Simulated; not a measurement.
# BF3 (boron trifluoride) at 6 levels

We compute a comparison of 6 runs (B3LYP/STO-3G, UPBE/STO-3G, r2SCAN0/STO-3G, MP2/STO-3G, BCCD(T)/STO-3G, CCSDT(Q)/STO-3G) of BF3 (boron trifluoride). 

Program for the calculation: unnamed code.

43 further runs of the same task are left out: 4 that didn't finish, 39 set aside as unsound or not needed.

**Experimental background.**

Boron trifluoride is a planar molecule of $D_{3h}$ symmetry. A compiled B–F distance, obtained from electron diffraction and infrared data, is $1.313$ Å [8].

Compiled vibrational fundamentals for the isotopologue $^{10}$BF$_3$ are $888\ \mathrm{cm^{-1}}$ for $\nu_1$ ($A_1'$), $718\ \mathrm{cm^{-1}}$ for $\nu_2$ ($A_2''$), $1505\ \mathrm{cm^{-1}}$ for $\nu_3$ ($E'$) and $482\ \mathrm{cm^{-1}}$ for $\nu_4$ ($E'$) [6]. In absolute terms the boron mass matters most for $\nu_3$, which lies some $50\ \mathrm{cm^{-1}}$ lower in the more abundant $^{11}$BF$_3$, whereas $\nu_1$ leaves the boron atom at rest and is almost unaffected. Compared with a static calculation, vibrational averaging lengthens the bond by a few thousandths of an ångström, and anharmonicity places the fundamentals about 1–2 % below the harmonic wavenumbers.

The compiled enthalpy of formation of the gas from the elements is $-271.082\ \mathrm{kcal\,mol^{-1}}$ at 0 K [1] and $-1135.95 \pm 0.8\ \mathrm{kJ\,mol^{-1}}$ at 298.15 K [2]. The standard molar entropy of the gas at 298.15 K is given as $254.12\ \mathrm{J\,mol^{-1}\,K^{-1}}$ [5].

Compiled ionisation energies from ultraviolet photoelectron spectroscopy cover four bands. The first, assigned to $1a_2'$, has an adiabatic energy of $15.57 \pm 0.02$ eV and a vertical energy of $15.95 \pm 0.02$ eV [4]. In the same order, the values are $16.30 \pm 0.01$ and $16.67 \pm 0.01$ eV for $1e''$, $16.92 \pm 0.01$ and $17.14 \pm 0.01$ eV for $3e'$, and $18.98 \pm 0.01$ and $19.13 \pm 0.02$ eV for $1a_2''$ [4]. The assignment of the first three bands is disputed: another study gives them to $3e'$, $1a_2'$ and $1e''$, in that order [4]. The gap between adiabatic and vertical energies narrows from $0.38$ eV in the first band to $0.15$ eV in the last.

Vacuum-ultraviolet absorption was measured with synchrotron radiation on gas enriched in $^{10}$B, at pressures up to 101 kPa; the uncertainty of $\pm 0.25$ nm on each peak reflects the spectrometer resolution [3]. The absorption in this range is very weak. Peaks occur at $137.88$, $139.41$ and $140.76$ nm in one band, and at $154.56$, $157.37$ and $159.95$ nm in a second [3]. A third band has peaks at $193.97$, $195.59$, $197.04$, $198.62$, $200.16$, $201.70$ and $203.37$ nm, tentatively read as a vibrational series of a transition that changes the molecular symmetry [3]. Neighbouring peaks in this band are about $0.05$ eV apart; if the reading is right, they mark vibronic levels, and no single one gives the vertical excitation energy. At shorter wavelengths, earlier work quoted in the same paper found its longest-wavelength distinctive feature at 95 nm, with a peak cross section of 45 Mb [3].

The compiled average dipole polarizability of the ground state is $3.31 \times 10^{-24}\ \mathrm{cm^3}$ [7]. This is well above the usual electronic polarizability, about $2.4 \times 10^{-24}\ \mathrm{cm^3}$, and is unsuited to comparison with a purely electronic result.

Compiled nuclear magnetic resonance data give a $^{19}$F shift of $-131$ ppm relative to CFCl$_3$, a $^{11}$B shift of $10$ ppm relative to Et$_2$O·BF$_3$, and a one-bond $^{11}$B–$^{19}$F coupling of $15$ Hz [9].

Sources

[1] a printed reference work, on thermochemical data of barium, beryllium, bismuth, boron compounds
[2] a printed reference work, on standard thermochemical values of elements and compounds
[3] "High-resolution, vacuum-ultraviolet absorption spectrum of boron trifluoride" (2014, arXiv:1410.4737)
[4] a printed reference work, on ultraviolet photoelectron ionization energies of small molecules
[5] a printed reference work, on thermodynamic functions of common elements and compounds
[6] a printed reference work, on vibrational frequencies of planar XY3 molecules and ions
[7] a printed reference work, on average electric dipole polarizabilities of molecules
[8] a printed reference work, on gas-phase structures of small inorganic molecules
[9] a printed reference work, on NMR chemical shifts and coupling constants of heteronuclei

The runs below aren't set against these values.

**1. Starting point**

BF3: 4 atoms, total charge 0, spin state singlet. As SMILES, `FB(F)F`. The B2–F1 distance was set to 2.622 Å, away from the relaxed value. At this shape a bond of the SMILES string is far longer than usual.

Bond lengths: B2–F3 1.311 Å, B2–F4 1.311 Å. Angles: F3–B2–F4 120.0°.

**2. The energy at B3LYP/STO-3G (run 1)**

in.yaml reads:

```yaml
crystal:
  periodic: [false, false, false]
  atoms:
    - {symbol: F, position_ang: [1.087726, 0.421482, 2.348564]}
    - {symbol: B, position_ang: [0.000020, -0.000000, 0.000010]}
    - {symbol: F, position_ang: [-0.265170, -1.223510, -0.389620]}
    - {symbol: F, position_ang: [-0.278730, 1.012770, -0.784660]}
basis:
  gaussian: {orbitals: STO-3G}
hamiltonian: {xc: {name: B3LYP}}
accuracy: high
```

On the command line:

```bash
dft run in.yaml --threads 1 --pin off --max-ram 3480MiB --events-out events.jsonl --progress --plain --runs-dir runs
```

Log:

```text
Warning: RAYON_NUM_THREADS=1 ignored (pool sized by the plan → 1); use --threads N
Functional definition: B3LYP
  name "B3LYP"
  parameter a0 = 0.2
  parameter ax = 0.72
  parameter ac = 0.81
  exchange = (1 - a0 - ax)*slater_x + ax*b88_x + a0*exact_x
  correlation = (1 - ac)*vwn_rpa_c + ac*lyp_c
335 factors; integrals over basis functions are off by at most 3.2e-8 eV
mean field evaluation 1: about -8688.1515 eV, gradient 2.2e1 eV
mean field evaluation 2: about -8318.6650 eV, gradient 7.0e1 eV
mean field evaluation 4: about -8688.8418 eV, gradient 1.9e1 eV
mean field evaluation 8: about -8688.9623 eV, gradient 1.9e1 eV
mean field evaluation 16: about -8696.5529 eV, gradient 1.7e-6 eV
mean field -8696.55290290 eV, -319.5924244462 hartree, gradient 1.2e-8 eV, S^2 0.000000; 0 other end points of the search recorded, 0 dependent functions left out
reference -8696.55292230 eV, -319.5924251592 hartree; 16, 16 occupied and 4, 4 virtual orbitals, 335 factors
Total energy: -8696.55292230 eV, -319.5924251592 hartree
```

Wall time 1.2 s (1 thread of Arm Neoverse V1, shared host).

**3. The energy at UPBE/STO-3G (run 2)**

run.yaml reads:

```yaml
basis:
  gaussian:
    orbitals: STO-3G
crystal:
  periodic: [false, false, false]
  atoms:
    - {symbol: F, position_ang: [1.087726, 0.421482, 2.348564]}
    - {symbol: B, position_ang: [0.000020, -0.000000, 0.000010]}
    - {symbol: F, position_ang: [-0.265170, -1.223510, -0.389620]}
    - {symbol: F, position_ang: [-0.278730, 1.012770, -0.784660]}
magnetization:
  spin_polarized: true
  initial_magnetization: 0
hamiltonian:
  xc: {name: PBE}
accuracy: high
```

On the command line:

```bash
dft run run.yaml --threads 1 --pin off --max-ram 3480MiB --events-out events.jsonl --progress --plain --runs-dir runs
```

Log (excerpt; [...] marks lines left out):

```text
Warning: RAYON_NUM_THREADS=1 ignored (pool sized by the plan → 1); use --threads N
Functional definition: PBE
  name "PBE"
[...]
335 factors; integrals over basis functions are off by at most 3.2e-8 eV
[...]
mean field -8689.02971697 eV, -319.3159524627 hartree, gradient 3.8e-8 eV, S^2 0.513579; 10 other end points of the search recorded, 0 dependent functions left out
reference -8689.02971818 eV, -319.3159525073 hartree; 16, 16 occupied and 4, 4 virtual orbitals, 335 factors
Total energy: -8689.02971818 eV, -319.3159525073 hartree
```

Wall time 9.9 s (1 thread of Arm Neoverse V1, shared host); peak memory 0.12 GiB.

Runs 3 to 5 aren't shown in full; the table further down has their settings and results.

**4. A single-point energy at CCSDT(Q)/STO-3G (run 6)**

run.yaml reads:

```yaml
crystal:
  periodic: [false, false, false]
  atoms:
    - {symbol: F, position_ang: [1.087726, 0.421482, 2.348564]}
    - {symbol: B, position_ang: [0.000020, -0.000000, 0.000010]}
    - {symbol: F, position_ang: [-0.265170, -1.223510, -0.389620]}
    - {symbol: F, position_ang: [-0.278730, 1.012770, -0.784660]}
basis:
  gaussian:
    orbitals: STO-3G
correlation:
  method: ccsdt_q
  frozen_orbitals: {B: 1, F: 1}
accuracy: high
scf:
  omitted_lower_state_checks: [cluster_reference, increment]
```

On the command line:

```bash
dft run run.yaml --threads 1 --pin off --max-ram 3480MiB --events-out events.jsonl --progress --plain --runs-dir runs
```

Log:

```text
Warning: RAYON_NUM_THREADS=1 ignored (pool sized by the plan → 1); use --threads N
[... 12 lines left out ...]
4 core orbitals not correlated: weight in the atoms' cores, before any rotation towards them, 1.000 or more for the frozen orbitals, at most 0.000 for the correlated occupied ones
[... 47 lines left out ...]
WARN: these amplitudes may be one of several solutions (largest doubles amplitude 0.70, level shift 11.94 eV)
Total energy: -8668.67822396 eV, -318.5680488894 hartree
Checks for a lower state left out: cluster_reference, increment
```

Wall time 0.97 s (1 thread of Arm Neoverse V1, shared host).

**5. Overview of the runs**

| run | level | frozen core orbitals | energy (Eh) | wall time |
| --- | --- | --- | --- | --- |
| 1 | B3LYP/STO-3G | – | -319.592425 | 1.2 s |
| 2 | UPBE/STO-3G | – | -319.315953 | 9.9 s |
| 3 | r2SCAN0/STO-3G | – | -319.494282 | 2.8 s |
| 4 | MP2/STO-3G | 4 | -318.481153 | 0.16 s |
| 5 | BCCD(T)/STO-3G | 4 | -318.569467 | 0.38 s |
| 6 | CCSDT(Q)/STO-3G | 4 | -318.568049 | 0.97 s |

**6. Outcome**

| quantity | value |
| --- | --- |
| run 6: total energy | -318.56805 Eh |
| run 6: correlation energy (4 core orbitals frozen) | -276.9 mEh |
| run 6: T1 diagnostic | 0.030 |

Totals of different functionals can't be ranked against each other. In runs 4, 5, 6 the log says that unrestricted orbitals would lower the reference, so the values rest on an unstable closed-shell determinant (other closed-shell runs at this shape may share the fault). In runs 1, 2, 3, 4, 5, 6 the basis is minimal, so the values are rough. Spin contamination of the reference: run 2 ⟨S²⟩ = 0.51. All runs together took 15 s, the longest 9.9 s.
